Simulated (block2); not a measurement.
# Si2 (disilicon) at DMRG/3-21G, part 2 of 2

block2 0.5.4. Earlier steps stand in the parts before.

### Step 3. The doublet anion: a single-point energy at DMRG/3-21G

Contents of dmrg.py:

```python
import numpy as np
from pyscf import cc, dft, gto, mcscf, mp, scf
from pyblock2._pyscf.ao2mo import integrals as itg
from pyblock2.driver.core import DMRGDriver, SymmetryTypes
from scipy.stats import linregress

geom = """
Si
Si 1 2.17421
"""
mol = gto.M(
    atom=geom,
    basis="3-21g",
    charge=-1,
    spin=1,
    verbose=4,
)
print("basis functions: %d" % (mol.nao))
mf = scf.ROHF(mol)
mf.conv_tol = 1e-10
mf.max_cycle = 200
mf.kernel()
if not mf.converged:
    mf = mf.newton().run(mf.mo_coeff, mf.mo_occ)
print("SCF energy: %.10f" % (mf.e_tot))
# single-reference ladder for comparison
ref = scf.UHF(mol).run(mf.make_rdm1(), conv_tol=1e-10)
pt = mp.MP2(ref, frozen=10).run()
mycc = cc.CCSD(ref, frozen=10)
mycc.max_cycle = 150
mycc.kernel()
print(f"E(MP2): {pt.e_tot:.10f}")
if mycc.converged:
    print("CCSD total energy: %.10f" % (mycc.e_tot))
    print("E(CCSD(T)): %.10f" % (mycc.e_tot + mycc.ccsd_t()))
# a few density functionals on the same geometry and basis
ks = dft.UKS(mol, xc="camb3lyp").set(conv_tol=1e-9, verbose=3).run(mf.make_rdm1())
if ks.converged:
    print("E(CAM-B3LYP): %.8f" % (ks.e_tot))
ks = dft.UKS(mol, xc="wb97x").set(conv_tol=1e-9, verbose=3).run(mf.make_rdm1())
if ks.converged:
    print(f"E(wB97X): {ks.e_tot:.8f}")
ks = dft.UKS(mol, xc="m062x").set(conv_tol=1e-9, verbose=3).run(mf.make_rdm1())
if ks.converged:
    print(f"E(M06-2X): {ks.e_tot:.8f}")
ks = dft.UKS(mol, xc="revpbe").set(conv_tol=1e-9, verbose=3).run(mf.make_rdm1())
if ks.converged:
    print("E(revPBE): %.8f" % (ks.e_tot))
ks = dft.UKS(mol, xc="blyp").set(conv_tol=1e-9, verbose=3).run(mf.make_rdm1())
if ks.converged:
    print(f"E(BLYP): {ks.e_tot:.8f}")
# rotate to MP2 natural orbitals
occ_no, mo = mcscf.addons.make_natural_orbitals(mp.MP2(mf.to_uhf(), frozen=10).run())
mf.mo_coeff = mo
ncas, n_elec, spin, ecore, h1e, g2e, orb_sym = itg.get_rhf_integrals(mf, ncore=10, ncas=16, pg_symm=False, g2e_symm=1)
drv = DMRGDriver(scratch="./tmp", symm_type=SymmetryTypes.SU2, stack_mem=1500 << 20, n_threads=1)
# orbital ordering
idx = drv.orbital_reordering(h1e, g2e, method="gaopt")
print("orbital order:", idx.tolist())
h1e = h1e[np.ix_(idx, idx)]
g2e = g2e[np.ix_(idx, idx, idx, idx)]
orb_sym = np.array(orb_sym)[idx]
drv.initialize_system(n_sites=ncas, n_elec=n_elec, spin=spin, orb_sym=orb_sym)
mpo = drv.get_qc_mpo(h1e=h1e, g2e=g2e, ecore=ecore, iprint=1)
occs = np.array([1.7] * 4 + [1.0] * 1 + [0.3] * 11)[idx]
mps = drv.get_random_mps(tag="GS", bond_dim=25, nroots=1, occs=occs)
bond_dims = [25] * 2 + [50] * 3 + [100] * 3 + [200] * 3
noises = [0.001] * 2 + [0.0001] * 3 + [0.0001] * 3 + [1e-05] * 3 + [0]
thrds = [1e-07] * 11
e = drv.dmrg(mpo, mps, n_sweeps=17, tol=1e-06, bond_dims=bond_dims, noises=noises, thrds=thrds, iprint=2)
ms, dws, es = drv.get_dmrg_results()
print("max discarded weight: %.3e" % (dws[-1]))
print(f"total energy: {e:.10f}")
dm1 = drv.get_1pdm(mps)
print("natural occupations:", np.round(np.linalg.eigvalsh(dm1)[::-1], 5).tolist())
c_act = mf.mo_coeff[:, 10:26][:, idx]
dm_ao = c_act @ dm1 @ c_act.T + 2 * mf.mo_coeff[:, :10] @ mf.mo_coeff[:, :10].T
print("dipole moment (debye):", np.round(scf.hf.dip_moment(mol, dm_ao, verbose=0), 4).tolist())
print(f"max block entropy: {max(drv.get_bipartite_entanglement(mps)):.4f}")
csf, coef = drv.get_csf_coefficients(mps, cutoff=0.05, iprint=1)
print(f"c0^2: {np.max(np.abs(coef)) ** 2:.4f}")
# extrapolation to zero discarded weight
mps = drv.adjust_mps(mps, dot=2)[0]
back = [180, 150, 120, 90]
drv.dmrg(mpo, mps, n_sweeps=4 * len(back), tol=0, bond_dims=[m for m in back for _ in range(4)], noises=[0] * (4 * len(back)), thrds=[1e-9] * (4 * len(back)), iprint=1)
ms, dws, es = drv.get_dmrg_results()
ms, dws, es = ms[3::4], dws[3::4], np.array(es)[3::4, 0]
fit = linregress(dws, es)
print("M values:", np.round(ms, 1).tolist())
print("discarded weights:", np.round(dws, 12).tolist())
print("E(M):", np.round(es, 9).tolist())
print(f"extrapolated energy: {fit.intercept:.8f}")
print("extrapolation error: %.3e" % (abs(fit.intercept - es.min()) / 5))
```

The run is started by

```sh
$ python dmrg.py
```

Output:

```text
[INPUT] verbose = 4
[INPUT] num. atoms = 2
[INPUT] num. electrons = 29
[INPUT] charge = -1
[INPUT] spin (= nelec alpha-beta = 2S) = 1
[INPUT] symmetry False subgroup None
[INPUT] Mole.unit = angstrom
[INPUT] Symbol           X                Y                Z      unit          X                Y                Z       unit  Magmom
[INPUT]  1 Si     0.000000000000   0.000000000000   0.000000000000 AA    0.000000000000   0.000000000000   0.000000000000 Bohr   0.0
[INPUT]  2 Si     2.174210000000   0.000000000000   0.000000000000 AA    4.108661437291   0.000000000000   0.000000000000 Bohr   0.0

nuclear repulsion = 47.7041009563566
number of shells = 14
number of NR pGTOs = 54
number of NR cGTOs = 26
basis = 3-21g
ecp = {}
CPU time:         2.39
basis functions: 26

******** <class 'pyscf.scf.rohf.ROHF'> ********
method = ROHF
initial guess = minao
damping factor = 0
level_shift factor = 0
DIIS = <class 'pyscf.scf.diis.CDIIS'>
diis_start_cycle = 1
diis_space = 8
diis_damp = 0
SCF conv_tol = 1e-10
SCF conv_tol_grad = None
SCF max_cycles = 200
direct_scf = True
direct_scf_tol = 1e-13
chkfile to save SCF result = tmpqzkciml7
max_memory 1800 MB (current use 131 MB)
num. doubly occ = 14  num. singly occ = 1
Set gradient conv threshold to 1e-05
init E= -574.201889128849
[... the frontier-level lines of each cycle are left out ...]
cycle= 1 E= -574.729391935247  delta_E= -0.528  |g|= 0.0928  |ddm|=  1.2
cycle= 2 E= -574.735676185905  delta_E= -0.00628  |g|= 0.0219  |ddm|= 0.225
cycle= 3 E= -574.736055364819  delta_E= -0.000379  |g|= 0.00567  |ddm|= 0.0621
cycle= 4 E= -574.736085915386  delta_E= -3.06e-05  |g|= 0.00048  |ddm|= 0.0192
cycle= 5 E= -574.736086113762  delta_E= -1.98e-07  |g|= 4.55e-05  |ddm|= 0.00133
cycle= 6 E= -574.736086115696  delta_E= -1.93e-09  |g|= 5.47e-06  |ddm|= 0.000151
cycle= 7 E= -574.736086115726  delta_E= -3.06e-11  |g|= 4.62e-07  |ddm|= 1.6e-05
Extra cycle  E= -574.736086115727  delta_E= -3.41e-13  |g|= 1.38e-07  |ddm|= 1.78e-06
converged SCF energy = -574.736086115727
SCF energy: -574.7360861157

******** <class 'pyscf.scf.uhf.UHF'> ********
method = UHF
initial guess = minao
damping factor = 0
level_shift factor = 0
DIIS = <class 'pyscf.scf.diis.CDIIS'>
diis_start_cycle = 1
diis_space = 8
diis_damp = 0
SCF conv_tol = 1e-10
SCF conv_tol_grad = None
SCF max_cycles = 50
direct_scf = True
direct_scf_tol = 1e-13
chkfile to save SCF result = tmp39orihz4
max_memory 1800 MB (current use 137 MB)
number electrons alpha = 15  beta = 14
Set gradient conv threshold to 1e-05
init E= -574.736086115727
cycle= 1 E= -574.740316570667  delta_E= -0.00423  |g|= 0.02  |ddm|= 0.308
cycle= 2 E= -574.741092279426  delta_E= -0.000776  |g|= 0.00884  |ddm|= 0.141
cycle= 3 E= -574.741292778826  delta_E= -0.0002  |g|= 0.0012  |ddm|= 0.111
cycle= 4 E= -574.741296534392  delta_E= -3.76e-06  |g|= 0.000201  |ddm|= 0.00695
cycle= 5 E= -574.741296629662  delta_E= -9.53e-08  |g|= 2.77e-05  |ddm|= 0.000899
cycle= 6 E= -574.741296631137  delta_E= -1.48e-09  |g|= 6.35e-06  |ddm|= 0.000153
cycle= 7 E= -574.741296631229  delta_E= -9.16e-11  |g|= 1.65e-06  |ddm|= 2.78e-05
Extra cycle  E= -574.741296631234  delta_E= -4.77e-12  |g|= 8.09e-07  |ddm|= 5.97e-06
converged SCF energy = -574.741296631234  <S^2> = 0.77514791  2S+1 = 2.0249918

******** <class 'pyscf.mp.ump2.UMP2'> ********
nocc = (np.int64(5), np.int64(4)), nmo = (16, 16)
frozen orbitals 10
max_memory 1800 MB (current use 146 MB)
E(UMP2) = -574.857245909109  E_corr = -0.115949277875582
E(SCS-UMP2) = -574.854420924559  E_corr = -0.113124293325013
E_corr(same-spin) = -0.0300171232219458
E_corr(oppo-spin) = -0.0859321546536366

******** <class 'pyscf.cc.uccsd.UCCSD'> ********
CC2 = 0
CCSD nocc = (np.int64(5), np.int64(4)), nmo = (16, 16)
frozen orbitals 10
max_cycle = 150
direct = 0
conv_tol = 1e-07
conv_tol_normt = 1e-06
diis_space = 6
diis_start_cycle = 0
diis_start_energy_diff = 1e+09
max_memory 1800 MB (current use 146 MB)
Init t2, MP2 energy = -0.115949269220259
Init E_corr(UCCSD) = -0.115949269221083
cycle = 1  E_corr(UCCSD) = -0.114779852123105  dE = 0.0011694171  norm(t1,t2) = 0.0941439
cycle = 2  E_corr(UCCSD) = -0.12113083016893  dE = -0.00635097805  norm(t1,t2) = 0.0379312
cycle = 3  E_corr(UCCSD) = -0.123142129190923  dE = -0.00201129902  norm(t1,t2) = 0.0237502
cycle = 4  E_corr(UCCSD) = -0.125224658728864  dE = -0.00208252954  norm(t1,t2) = 0.0116084
cycle = 5  E_corr(UCCSD) = -0.125197560954934  dE = 2.70977739e-05  norm(t1,t2) = 0.00366062
cycle = 6  E_corr(UCCSD) = -0.125223786802943  dE = -2.6225848e-05  norm(t1,t2) = 0.000757297
cycle = 7  E_corr(UCCSD) = -0.125234640731835  dE = -1.08539289e-05  norm(t1,t2) = 0.000210512
cycle = 8  E_corr(UCCSD) = -0.125234129418046  dE = 5.11313789e-07  norm(t1,t2) = 8.33686e-05
cycle = 9  E_corr(UCCSD) = -0.125233727627232  dE = 4.01790814e-07  norm(t1,t2) = 4.21478e-05
cycle = 10  E_corr(UCCSD) = -0.125234505463672  dE = -7.7783644e-07  norm(t1,t2) = 1.64836e-05
cycle = 11  E_corr(UCCSD) = -0.125234301979312  dE = 2.0348436e-07  norm(t1,t2) = 6.24245e-06
cycle = 12  E_corr(UCCSD) = -0.125234302576262  dE = -5.96949934e-10  norm(t1,t2) = 2.5977e-06
cycle = 13  E_corr(UCCSD) = -0.125234208677797  dE = 9.38984654e-08  norm(t1,t2) = 1.07029e-06
cycle = 14  E_corr(UCCSD) = -0.125234227085316  dE = -1.84075193e-08  norm(t1,t2) = 5.5443e-07
UCCSD converged
E(UCCSD) = -574.8665308583192  E_corr = -0.125234227085316
E(MP2): -574.8572459091
CCSD total energy: -574.8665308583
UCCSD(T) correction = -0.00563334376146143
E(CCSD(T)): -574.8721642021
radial grids:
    Treutler-Ahlrichs [JCP 102, 346 (1995); DOI:10.1063/1.469408] (M4) radial grids

[... 63 lines left out ...]
integral cutoff error =  0.0
[... 48 lines left out ...]
 --> Site =    6-   7 .. Mmps =   25 Ndav =  37 E =   -574.5580656217 Error = 3.19e-04 FLOPS = 1.01e+09 Tdav = 0.27 T = 0.40
[... 6 lines left out ...]
 --> Site =   13-  14 .. Mmps =   25 Ndav =   3 E =   -574.7845305931 Error = 8.57e-20 FLOPS = 1.29e+08 Tdav = 0.00 T = 0.03
[... 15 lines left out ...]
 <-- Site =    9-  10 .. Mmps =   25 Ndav =   4 E =   -574.7847614982 Error = 8.02e-06 FLOPS = 9.18e+08 Tdav = 0.01 T = 0.10
[... 6 lines left out ...]
 <-- Site =    2-   3 .. Mmps =   25 Ndav =   4 E =   -574.8560966476 Error = 9.27e-06 FLOPS = 2.90e+08 Tdav = 0.01 T = 0.05
[... 15 lines left out ...]
 --> Site =    4-   5 .. Mmps =   50 Ndav =   6 E =   -574.8581278948 Error = 1.26e-05 FLOPS = 1.72e+09 Tdav = 0.04 T = 0.15
[... 6 lines left out ...]
 --> Site =   11-  12 .. Mmps =   50 Ndav =   3 E =   -574.8689732972 Error = 1.85e-08 FLOPS = 7.84e+08 Tdav = 0.01 T = 0.10
[... 15 lines left out ...]
 <-- Site =   11-  12 .. Mmps =   50 Ndav =   2 E =   -574.8689756909 Error = 3.84e-11 FLOPS = 1.38e+09 Tdav = 0.00 T = 0.08
[... 6 lines left out ...]
 <-- Site =    4-   5 .. Mmps =   50 Ndav =   5 E =   -574.8713229446 Error = 6.70e-05 FLOPS = 2.69e+09 Tdav = 0.04 T = 0.23
[... 15 lines left out ...]
 --> Site =    2-   3 .. Mmps =   48 Ndav =   2 E =   -574.8712804884 Error = 0.00e+00 FLOPS = 8.53e+08 Tdav = 0.00 T = 0.08
[... 6 lines left out ...]
 --> Site =    9-  10 .. Mmps =   50 Ndav =   3 E =   -574.8714189549 Error = 3.67e-06 FLOPS = 2.45e+09 Tdav = 0.02 T = 0.21
[... 15 lines left out ...]
 <-- Site =   13-  14 .. Mmps =   10 Ndav =   1 E =   -574.8714173568 Error = 0.00e+00 FLOPS = 2.55e+08 Tdav = 0.00 T = 0.04
[... 6 lines left out ...]
 <-- Site =    6-   7 .. Mmps =  100 Ndav =   6 E =   -574.8729745074 Error = 5.29e-05 FLOPS = 4.07e+09 Tdav = 0.17 T = 0.58
[... 15 lines left out ...]
 --> Site =    0-   1 .. Mmps =    4 Ndav =   1 E =   -574.8732774278 Error = 0.00e+00 FLOPS = 3.63e+08 Tdav = 0.00 T = 0.01
[... 6 lines left out ...]
 --> Site =    7-   8 .. Mmps =  100 Ndav =   5 E =   -574.8734532544 Error = 5.44e-05 FLOPS = 7.11e+09 Tdav = 0.28 T = 1.63
[... 6 lines left out ...]
 --> Site =   14-  15 .. Mmps =   16 Ndav =   1 E =   -574.8735054031 Error = 2.80e-21 FLOPS = 2.13e+08 Tdav = 0.00 T = 0.01
[... 15 lines left out ...]
 <-- Site =    8-   9 .. Mmps =  100 Ndav =   4 E =   -574.8735679343 Error = 2.85e-05 FLOPS = 5.97e+09 Tdav = 0.18 T = 1.58
[... 6 lines left out ...]
 <-- Site =    1-   2 .. Mmps =  100 Ndav =   1 E =   -574.8735545260 Error = 6.33e-12 FLOPS = 5.50e+08 Tdav = 0.00 T = 0.09
[... 15 lines left out ...]
 --> Site =    5-   6 .. Mmps =  200 Ndav =   3 E =   -574.8735886755 Error = 7.27e-08 FLOPS = 8.01e+09 Tdav = 0.26 T = 1.01
[... 6 lines left out ...]
 --> Site =   12-  13 .. Mmps =  200 Ndav =   1 E =   -574.8742239800 Error = 4.90e-14 FLOPS = 1.70e+09 Tdav = 0.01 T = 0.21
[... 15 lines left out ...]
 <-- Site =   10-  11 .. Mmps =  200 Ndav =   1 E =   -574.8742239800 Error = 8.46e-12 FLOPS = 3.27e+09 Tdav = 0.07 T = 0.74
[... 6 lines left out ...]
 <-- Site =    3-   4 .. Mmps =  200 Ndav =   1 E =   -574.8743016885 Error = 1.38e-08 FLOPS = 3.23e+09 Tdav = 0.04 T = 0.58
[... 15 lines left out ...]
 --> Site =    3-   4 .. Mmps =  200 Ndav =   1 E =   -574.8743016771 Error = 3.23e-13 FLOPS = 3.61e+09 Tdav = 0.04 T = 0.43
[... 6 lines left out ...]
 --> Site =   10-  11 .. Mmps =  200 Ndav =   2 E =   -574.8743152066 Error = 9.13e-09 FLOPS = 6.38e+09 Tdav = 0.07 T = 0.50
[... 15 lines left out ...]
 <-- Site =   12-  13 .. Mmps =   31 Ndav =   1 E =   -574.8743152023 Error = 6.37e-37 FLOPS = 1.53e+09 Tdav = 0.01 T = 0.21
[... 6 lines left out ...]
 <-- Site =    5-   6 .. Mmps =  200 Ndav =   3 E =   -574.8743265132 Error = 4.56e-07 FLOPS = 9.81e+09 Tdav = 0.53 T = 1.48
[... 15 lines left out ...]
 --> Site =    1-   2 .. Mmps =   15 Ndav =   1 E =   -574.8743255927 Error = 0.00e+00 FLOPS = 3.97e+08 Tdav = 0.00 T = 0.08
[... 6 lines left out ...]
 --> Site =    8-   9 .. Mmps =  200 Ndav =   3 E =   -574.8743477872 Error = 7.72e-06 FLOPS = 7.64e+09 Tdav = 0.72 T = 4.80
[... 15 lines left out ...]
 <-- Site =   14-  15 .. Mmps =    3 Ndav =   1 E =   -574.8743281655 Error = 0.00e+00 FLOPS = 1.85e+07 Tdav = 0.00 T = 0.00
[... 6 lines left out ...]
 <-- Site =    7-   8 .. Mmps =  200 Ndav =   4 E =   -574.8743543305 Error = 1.22e-05 FLOPS = 8.55e+09 Tdav = 1.40 T = 5.57
[... 1 line left out ...]
 <-- Site =    5-   6 .. Mmps =  200 Ndav =   3 E =   -574.8743297181 Error = 4.56e-07 FLOPS = 1.19e+10 Tdav = 0.45 T = 1.16
 <-- Site =    4-   5 .. Mmps =  200 Ndav =   2 E =   -574.8743298911 Error = 4.61e-07 FLOPS = 1.01e+10 Tdav = 0.15 T = 0.59
 <-- Site =    3-   4 .. Mmps =  200 Ndav =   1 E =   -574.8743286424 Error = 4.60e-19 FLOPS = 3.94e+09 Tdav = 0.03 T = 0.32
 <-- Site =    2-   3 .. Mmps =   76 Ndav =   1 E =   -574.8743286424 Error = 8.89e-20 FLOPS = 1.68e+09 Tdav = 0.02 T = 0.34
 <-- Site =    1-   2 .. Mmps =   26 Ndav =   1 E =   -574.8743286424 Error = 1.56e-20 FLOPS = 4.22e+08 Tdav = 0.00 T = 0.11
 <-- Site =    0-   1 .. Mmps =    9 Ndav =   1 E =   -574.8743286424 Error = 3.65e-21 FLOPS = 5.77e+07 Tdav = 0.00 T = 0.01
[... 8 lines left out ...]
Sweep =   14 | Direction =  forward | Bond dimension =  200 | Noise =  0.00e+00 | Dav threshold =  1.00e-07
 --> Site =    0-   1 .. Mmps =    4 Ndav =   1 E =   -574.8743286424 Error = 0.00e+00 FLOPS = 6.04e+07 Tdav = 0.00 T = 0.01
 --> Site =    1-   2 .. Mmps =   15 Ndav =   1 E =   -574.8743286424 Error = 0.00e+00 FLOPS = 4.80e+08 Tdav = 0.00 T = 0.08
 --> Site =    2-   3 .. Mmps =   56 Ndav =   1 E =   -574.8743286424 Error = 0.00e+00 FLOPS = 2.46e+09 Tdav = 0.01 T = 0.23
 --> Site =    3-   4 .. Mmps =  191 Ndav =   1 E =   -574.8743286424 Error = 1.51e-25 FLOPS = 4.02e+09 Tdav = 0.03 T = 0.46
 --> Site =    4-   5 .. Mmps =  200 Ndav =   2 E =   -574.8743298904 Error = 4.59e-07 FLOPS = 8.31e+09 Tdav = 0.19 T = 1.04
 --> Site =    5-   6 .. Mmps =  200 Ndav =   3 E =   -574.8743297311 Error = 4.44e-07 FLOPS = 7.06e+09 Tdav = 0.75 T = 1.76
 --> Site =    6-   7 .. Mmps =  200 Ndav =   4 E =   -574.8743860814 Error = 2.59e-05 FLOPS = 1.14e+10 Tdav = 0.75 T = 1.93
 --> Site =    7-   8 .. Mmps =  200 Ndav =   4 E =   -574.8743550837 Error = 1.24e-05 FLOPS = 8.67e+09 Tdav = 1.37 T = 4.69
 --> Site =    8-   9 .. Mmps =  200 Ndav =   3 E =   -574.8743488283 Error = 7.84e-06 FLOPS = 8.59e+09 Tdav = 0.65 T = 4.62
 --> Site =    9-  10 .. Mmps =  200 Ndav =   2 E =   -574.8743287874 Error = 9.30e-09 FLOPS = 8.48e+09 Tdav = 0.14 T = 0.83
 --> Site =   10-  11 .. Mmps =  153 Ndav =   1 E =   -574.8743287539 Error = 8.18e-20 FLOPS = 4.78e+09 Tdav = 0.05 T = 0.73
 --> Site =   11-  12 .. Mmps =   85 Ndav =   1 E =   -574.8743287539 Error = 3.04e-20 FLOPS = 2.74e+09 Tdav = 0.02 T = 0.34
 --> Site =   12-  13 .. Mmps =   39 Ndav =   1 E =   -574.8743287539 Error = 1.80e-20 FLOPS = 8.71e+08 Tdav = 0.00 T = 0.12
 --> Site =   13-  14 .. Mmps =   14 Ndav =   1 E =   -574.8743287539 Error = 1.11e-20 FLOPS = 1.67e+08 Tdav = 0.00 T = 0.04
 --> Site =   14-  15 .. Mmps =    8 Ndav =   1 E =   -574.8743287539 Error = 8.47e-23 FLOPS = 1.18e+07 Tdav = 0.00 T = 0.01
Time elapsed =    147.604 | E =    -574.8743860814 | DE = 1.02e-07 | DW = 2.59452e-05
Time sweep =       16.897 | 32.2 GFLOP/SWP
 | Dmem = 12.6 MB (6%) | Imem = 143 KB (97%) | Hmem = 291 MB | Wmem = 415 KB | Pmem = 0 B
 | Tread = 0.277 | Twrite = 0.192 | Tfpread = 0.275 | Tfpwrite = 0.186 | Tmporead = 0.000
 | data = 59.8 MB | cpsd = 41.4 MB | Tasync = 0.000
 | Trot = 0.449 | Tctr = 0.005 | Tint = 0.003 | Tmid = 0.000 | Tdctr = 0.139 | Tdiag = 0.086 | Tinfo = 0.033
 | Teff = 12.036 | Tprt = 0.000 | Teig = 3.970 | Tblk = 16.197 | Tmve = 0.697 | Tdm = 0.005 | Tsplt = 0.074 | Tsvd = 0.000 | Torth = 0.000

max discarded weight: 2.595e-05
total energy: -574.8743860814
natural occupations: [1.97572, 1.92178, 1.86558, 1.86548, 1.02004, 0.13507, 0.13498, 0.03385, 0.0111, 0.00715, 0.00714, 0.00698, 0.00661, 0.00314, 0.00313, 0.00224]
dipole moment (debye): [-5.2213, -0.0, 0.0]
max block entropy: 0.7305
mps center changed (temporarily)
DTRIE T =      0.006
Number of CSF =         16 (cutoff =      0.05)
Sum of weights of included CSF =    0.941139422252787

CSF          0 00-0222020000000  =    0.902193824157579
CSF          1 00-0222002000000  =   -0.163607077055140
CSF          2 00-0220220000000  =   -0.163429478013252
CSF          3 00-022+-+-000000  =    0.115603955938468
CSF          4 00-022++--000000  =    0.101469534606587
CSF          5 00202-+-20000000  =   -0.089506561643512
CSF          6 00202-20+-000000  =    0.089329788835747
CSF          7 00+-2-2020000000  =    0.081804118025574
CSF          8 00202+--20000000  =    0.065191047660947
CSF          9 00202+20--000000  =   -0.065092989615074
CSF         10 0020-22020000000  =   -0.062784609508459
CSF         11 00-0202220000000  =   -0.059433505499560
CSF         12 00-0202022000000  =   -0.059334218658793
CSF         13 00-0220202000000  =    0.051672038118416
CSF         14 000-22+-20000000  =    0.051082248309077
CSF         15 000-2220+-000000  =   -0.051035296817474
c0^2: 0.8140

Sweep =    0 | Direction = backward | Bond dimension =  180 | Noise =  0.00e+00 | Dav threshold =  1.00e-09
Time elapsed =     15.282 | E =    -574.8743524079 | DW = 3.67108e-05

Sweep =    1 | Direction =  forward | Bond dimension =  180 | Noise =  0.00e+00 | Dav threshold =  1.00e-09
Time elapsed =     29.816 | E =    -574.8743478884 | DE = 4.52e-06 | DW = 3.51172e-05

Sweep =    2 | Direction = backward | Bond dimension =  180 | Noise =  0.00e+00 | Dav threshold =  1.00e-09
Time elapsed =     43.097 | E =    -574.8743461091 | DE = 1.78e-06 | DW = 3.40238e-05

Sweep =    3 | Direction =  forward | Bond dimension =  180 | Noise =  0.00e+00 | Dav threshold =  1.00e-09
Time elapsed =     54.270 | E =    -574.8743460887 | DE = 2.04e-08 | DW = 3.39925e-05

Sweep =    4 | Direction = backward | Bond dimension =  150 | Noise =  0.00e+00 | Dav threshold =  1.00e-09
Time elapsed =     66.232 | E =    -574.8742958816 | DE = 5.02e-05 | DW = 6.00136e-05

Sweep =    5 | Direction =  forward | Bond dimension =  150 | Noise =  0.00e+00 | Dav threshold =  1.00e-09
Time elapsed =     77.058 | E =    -574.8742505197 | DE = 4.54e-05 | DW = 5.58486e-05

Sweep =    6 | Direction = backward | Bond dimension =  150 | Noise =  0.00e+00 | Dav threshold =  1.00e-09
Time elapsed =     90.388 | E =    -574.8742484724 | DE = 2.05e-06 | DW = 5.19426e-05

Sweep =    7 | Direction =  forward | Bond dimension =  150 | Noise =  0.00e+00 | Dav threshold =  1.00e-09
Time elapsed =    104.686 | E =    -574.8742485163 | DE = -4.39e-08 | DW = 5.18809e-05

Sweep =    8 | Direction = backward | Bond dimension =  120 | Noise =  0.00e+00 | Dav threshold =  1.00e-09
Time elapsed =    115.781 | E =    -574.8741731671 | DE = 7.53e-05 | DW = 9.41565e-05

Sweep =    9 | Direction =  forward | Bond dimension =  120 | Noise =  0.00e+00 | Dav threshold =  1.00e-09
Time elapsed =    124.116 | E =    -574.8740614886 | DE = 1.12e-04 | DW = 8.56397e-05

Sweep =   10 | Direction = backward | Bond dimension =  120 | Noise =  0.00e+00 | Dav threshold =  1.00e-09
Time elapsed =    133.350 | E =    -574.8740646419 | DE = -3.15e-06 | DW = 8.10507e-05

Sweep =   11 | Direction =  forward | Bond dimension =  120 | Noise =  0.00e+00 | Dav threshold =  1.00e-09
Time elapsed =    143.274 | E =    -574.8740646958 | DE = -5.39e-08 | DW = 8.09552e-05

Sweep =   12 | Direction = backward | Bond dimension =   90 | Noise =  0.00e+00 | Dav threshold =  1.00e-09
Time elapsed =    151.742 | E =    -574.8739372702 | DE = 1.27e-04 | DW = 2.04983e-04

Sweep =   13 | Direction =  forward | Bond dimension =   90 | Noise =  0.00e+00 | Dav threshold =  1.00e-09
Time elapsed =    158.795 | E =    -574.8737250962 | DE = 2.12e-04 | DW = 1.87115e-04

Sweep =   14 | Direction = backward | Bond dimension =   90 | Noise =  0.00e+00 | Dav threshold =  1.00e-09
Time elapsed =    166.156 | E =    -574.8737095224 | DE = 1.56e-05 | DW = 1.65008e-04

Sweep =   15 | Direction =  forward | Bond dimension =   90 | Noise =  0.00e+00 | Dav threshold =  1.00e-09
Time elapsed =    173.300 | E =    -574.8737093751 | DE = 1.47e-07 | DW = 1.64848e-04

M values: [180, 150, 120, 90]
discarded weights: [3.3992453e-05, 5.1880852e-05, 8.0955224e-05, 0.00016484776]
E(M): [-574.874346089, -574.874248516, -574.874064696, -574.873709375]
extrapolated energy: -574.87449209
extrapolation error: 2.920e-05
```

Wall time 6 min (1 thread of Intel Xeon at 2.50GHz (Skylake/Cascade Lake), shared host); peak memory 0.65 GiB.

### Step 4. Outcome

What follows sums up all 2 parts.

Level: DMRG/3-21G, 10 core orbitals frozen.

```
                                                                  quantity          value
                                           run 1, DMRG/3-21G: total energy  -574.81895 Eh
run 1, DMRG/3-21G: dipole moment (of the density that the program reports)         0.00 D
                                               doublet anion: total energy  -574.87439 Eh
                         vertical electron affinity (to the doublet anion)       1.509 eV
```

In words: At fixed nuclei the extra electron is bound by 1.51 eV (35 kcal/mol).
